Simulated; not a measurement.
# Te3As2: one candidate structure, part 2 of 2

Aim: relax Te3As2 from this start, structure reported for this formula (C2/m, No. 12), and see where it ends.

DFT PBE, scalar-relativistic, plane waves, PAW. Earlier steps stand in the parts before.

### Step 4. A run with other settings

Input file input.yaml:

```yaml
crystal:
  lattice:
    - [5.25106934, -1.42443219, -0.02692004]
    - [5.25106934, 1.42443219, -0.02692004]
    - [-0.68153598, 0.0, 7.06926184]
  atoms:
    - { symbol: Te, position: [0.042230006, 0.042230006, 0.2863512048] }
    - { symbol: Te, position: [0.957769994, 0.957769994, 0.7136487952] }
    - { symbol: Te, position: [0.782004404, 0.782004404, 0.3354556984] }
    - { symbol: Te, position: [0.217995596, 0.217995596, 0.6645443016] }
    - { symbol: Te, position: [0.3696578787, 0.3696578787, 0.0311956957] }
    - { symbol: Te, position: [0.6303421213, 0.6303421213, 0.9688043043] }
    - { symbol: As, position: [0.2057580482, 0.2057580482, 0.1405959024] }
    - { symbol: As, position: [0.7942419518, 0.7942419518, 0.8594040976] }
    - { symbol: As, position: [0.6253529242, 0.6253529242, 0.4375743944] }
    - { symbol: As, position: [0.3746470758, 0.3746470758, 0.5624256056] }
basis:
  ecutwfc: 420
kpoints:
  mp_grid: { grid: [10, 10, 4] }
hamiltonian:
  xc: pbe
scf:
  occupations: { method: gaussian, width: 0.02 }
  max_iter: 60
output:
  forces: true
  eigenvalues: true
  stress: true
```

Started as:

```
$ dft run input.yaml --threads 4 --pin off --max-ram 8192MiB --backend cpu --events-out ev --progress --plain --runs-dir out
```

Output, cut to the lines that bear on the results:

```text
Warning: RAYON_NUM_THREADS=4 ignored (pool sized by the plan → 4); use --threads N
[...]
Pseudopotentials: kind: paw
Pseudopotential: Te, paw, valence charge 16, recommended cutoff 420 eV (normal), Te.paw
Pseudopotential: As, paw, valence charge 15, recommended cutoff 420 eV (normal), As.paw
Functional definition: PBE
[...]
Crystal: 10 atoms, lattice volume = 105.701 Å³
Basis set: ecut = 420 eV, 2075 PW (Γ), exchange–correlation on 80×80×96 points (8 copies of the dense FFT grid, shifted against one another)
Bands: 94, of which v1, the nominal top of the filled ones, is band 78 counted from 1 (77 counted from 0)
Symmetry: 4 space group operations
Space group: C2/m (ITA 12), of the structure as read, at distance tolerance 4.7e-5 Å
k-points: 117 of 400
[...]
SCF iter   1: F=—  HF=-61177.838914 eV  |F-HF|=—  |Δ(HF+E_count)|=         —  Δρ=2.77e-2  dr2=1.68e0  ethr=1.77e-3  ⟨swp⟩=6.4  Hψ=43787  notcnv=0  defer=407
[...]
SCF converged after 9 iterations
Free energy (F): -61177.450388 eV
[...]
E sigma→0 (E₀):  -61177.450010 eV
Entropy (-TS):   -0.000755 eV (-0.076 meV/atom)
Fermi energy:    33.719621 eV
[...]
--- Forces (eV/Å), atoms counted from 1 ---
  atom   1  Te   -28.96856967    -0.00000000   -15.11103125
  atom   2  Te    28.96856967     0.00000000    15.11103125
  atom   3  Te    30.24941745    -0.00000000    -1.31869969
  atom   4  Te   -30.24941745     0.00000000     1.31869969
  atom   5  Te    31.81778173     0.00000000    13.61443128
  atom   6  Te   -31.81778173    -0.00000000   -13.61443128
  atom   7  As    -3.65522918     0.00000000     7.46114257
  atom   8  As     3.65522918    -0.00000000    -7.46114257
[...]
--- Stress (GPa, compression-positive) ---
      541.618134       0.000000      17.467573
        0.000000     536.333072       0.000000
       17.467563       0.000000     493.467378
  P = ⅓ Tr σ = 523.8062 GPa (5238.062 kbar)
--- Band table (eV; the first three rows and the last of 117) ---
[...]
```

It took 16 s on 4 threads of Arm Neoverse V2, shared host; peak memory 1.1 GiB.

### Step 5. A look at that input

This run ends as converged. It gives a pressure of 524 GPa and a largest force of 34.6 eV/Å, far from the sound run.

The structure was scaled down until the atoms press into each other. The shortest distance in the input is 1.86 Å, between atoms 4 (Te) and 10 (As).

Fix: restore the intended size.

| run | ending | energy change | pressure (GPa) | gap (eV) | force (eV/Å) | cycles | time |
| --- | --- | --- | --- | --- | --- | --- | --- |
| step 3 | converged | 0 | 0.0 | 0.47 | 0.01 | - | 5.6 min |
| altered | converged | +12.70 eV/atom | 523.8 | 0.00 | 34.61 | 9 | 16 s |

Changing the structure moves the energy by +12.70 eV/atom, and the pressure goes from 0.0 to 523.8 GPa, the gap on the mesh closes (it was 0.47 eV) and the largest force goes from 0.01 to 34.61 eV/Å.

### Step 6. Relaxation repeated from the new cell

Input file input.yaml:

```yaml
crystal:
  lattice:
    - [7.5015276308, -2.0349031252, -0.0384571957]
    - [7.5015276308, 2.0349031252, -0.0384571957]
    - [-0.9736228281, 0.0, 10.0989454796]
  atoms:
    - { symbol: Te, position: [0.042230006, 0.042230006, 0.2863512048] }
    - { symbol: Te, position: [0.957769994, 0.957769994, 0.7136487952] }
    - { symbol: Te, position: [0.782004404, 0.782004404, 0.3354556984] }
    - { symbol: Te, position: [0.217995596, 0.217995596, 0.6645443016] }
    - { symbol: Te, position: [0.3696578787, 0.3696578787, 0.0311956957] }
    - { symbol: Te, position: [0.6303421213, 0.6303421213, 0.9688043043] }
    - { symbol: As, position: [0.2057580482, 0.2057580482, 0.1405959024] }
    - { symbol: As, position: [0.7942419518, 0.7942419518, 0.8594040976] }
    - { symbol: As, position: [0.6253529242, 0.6253529242, 0.4375743944] }
    - { symbol: As, position: [0.3746470758, 0.3746470758, 0.5624256056] }
basis:
  ecutwfc: 420
kpoints:
  mp_grid: { grid: [10, 10, 4] }
hamiltonian:
  xc: pbe
scf:
  occupations: { method: gaussian, width: 0.02 }
output:
  forces: true
  stress: true
  eigenvalues: true
relax:
  adjacent_minimum: "off"
  f_tol: 0.01
  max_steps: 80
  cell: { stress_tol: 0.05 }
```

Started as:

```
$ dft run input.yaml --threads 4 --pin off --max-ram 8192MiB --backend cpu --events-out ev --progress --plain --runs-dir out
```

Output, cut to the lines that bear on the results:

```text
Warning: RAYON_NUM_THREADS=4 ignored (pool sized by the plan → 4); use --threads N
[...]
[... 4 set-up lines as earlier in the session ...]
[...]
Crystal: 10 atoms, lattice volume = 308.166 Å³
Basis set: ecut = 420 eV, 5985 PW (Γ), exchange–correlation on 108×108×144 points (8 copies of the dense FFT grid, shifted against one another)
Bands: 94, of which v1, the nominal top of the filled ones, is band 78 counted from 1 (77 counted from 0)
[... 1 set-up line as earlier in the session ...]
Space group: C2/m (ITA 12), of the structure as read, at distance tolerance 6.8e-5 Å
k-points: 117 of 400
[...]
  cell:  # Å, volume = 308.1660 Å³
    - [7.5015276308, -2.0349031252, -0.0384571957]
    - [7.5015276308, 2.0349031252, -0.0384571957]
    - [-0.9736228281, 0.0, 10.0989454796]
  atoms:
    - { symbol: Te, position: [0.042230006, 0.042230006, 0.2863512048] }
    - { symbol: Te, position: [0.9577699939999998, 0.9577699939999998, 0.7136487952] }
    - { symbol: Te, position: [0.7820044039999999, 0.7820044039999999, 0.33545569839999995] }
    - { symbol: Te, position: [0.21799559600000004, 0.21799559600000004, 0.6645443016000001] }
    - { symbol: Te, position: [0.36965787869999994, 0.36965787869999994, 0.031195695699999998] }
    - { symbol: Te, position: [0.6303421213, 0.6303421213, 0.9688043042999999] }
    - { symbol: As, position: [0.20575804819999993, 0.20575804819999993, 0.1405959024] }
    - { symbol: As, position: [0.7942419517999999, 0.7942419517999999, 0.8594040976] }
    - { symbol: As, position: [0.6253529242000001, 0.6253529242000001, 0.4375743944] }
    - { symbol: As, position: [0.37464707579999995, 0.37464707579999995, 0.5624256055999999] }
```

Wall time 100 s (4 threads of Arm Neoverse V2, shared host); peak memory 2.5 GiB.

The steps of the relaxation:

```csv
step,energy from step 1 (eV/cell),largest force component (eV/Å),pressure (GPa),volume (Å³)
1,0.0000,0.0060,0.01,308.17
2,0.0000,0.0060,0.01,308.17
```

Step 1 is the start. Step 2 repeats the geometry before it on a plane-wave basis chosen anew for that cell, so its energy need not be comparable with the rows above.

Lengths and angles in the start's conventional setting:

|  | before | after | change |
| --- | --- | --- | --- |
| a (Å) | 15.003 | 15.003 | 0.0 % |
| b (Å) | 4.070 | 4.070 | 0.0 % |
| c (Å) | 10.146 | 10.146 | 0.0 % |
| volume (Å³/atom) | 30.82 | 30.82 | 0.0 % |
| shortest distance (Å) | 2.663 | 2.663 | 0.0 % |
| space group (0.01 Å) | C2/m | C2/m | same |

The run keeps the 4 symmetry operations of the start, so it could not have lowered the symmetry.

### Step 7. Results

This closing draws on all 2 parts. Changes of volume or cell count from the first structure of part 1.

Formation energies count from the elements, computed with the same settings in runs not shown here.

| quantity | value |
| --- | --- |
| cell (conventional) | a = 15.003 Å, b = 4.070 Å, c = 10.146 Å, α = 90.00°, β = 95.80°, γ = 90.00° |
| space group | C2/m (No. 12) |
| volume | 30.82 Å³/atom |
| gap on the mesh | 0.47 eV |
| formation energy from the elements | -0.016 eV/atom |

The space group stayed C2/m, and from the first guess the volume went from 28.45 to 30.82 Å³/atom. With -0.02 eV/atom it lies under the elements, which doesn't yet make it stable against other compounds of them. Spin-orbit coupling is left out, which matters for the bands of Te.

These are semilocal Kohn-Sham gaps, which aren't the measured quantity. Such gaps usually fall short of the measured ones; spin-orbit coupling, left out here, narrows gaps with Te, so the two errors partly cancel.
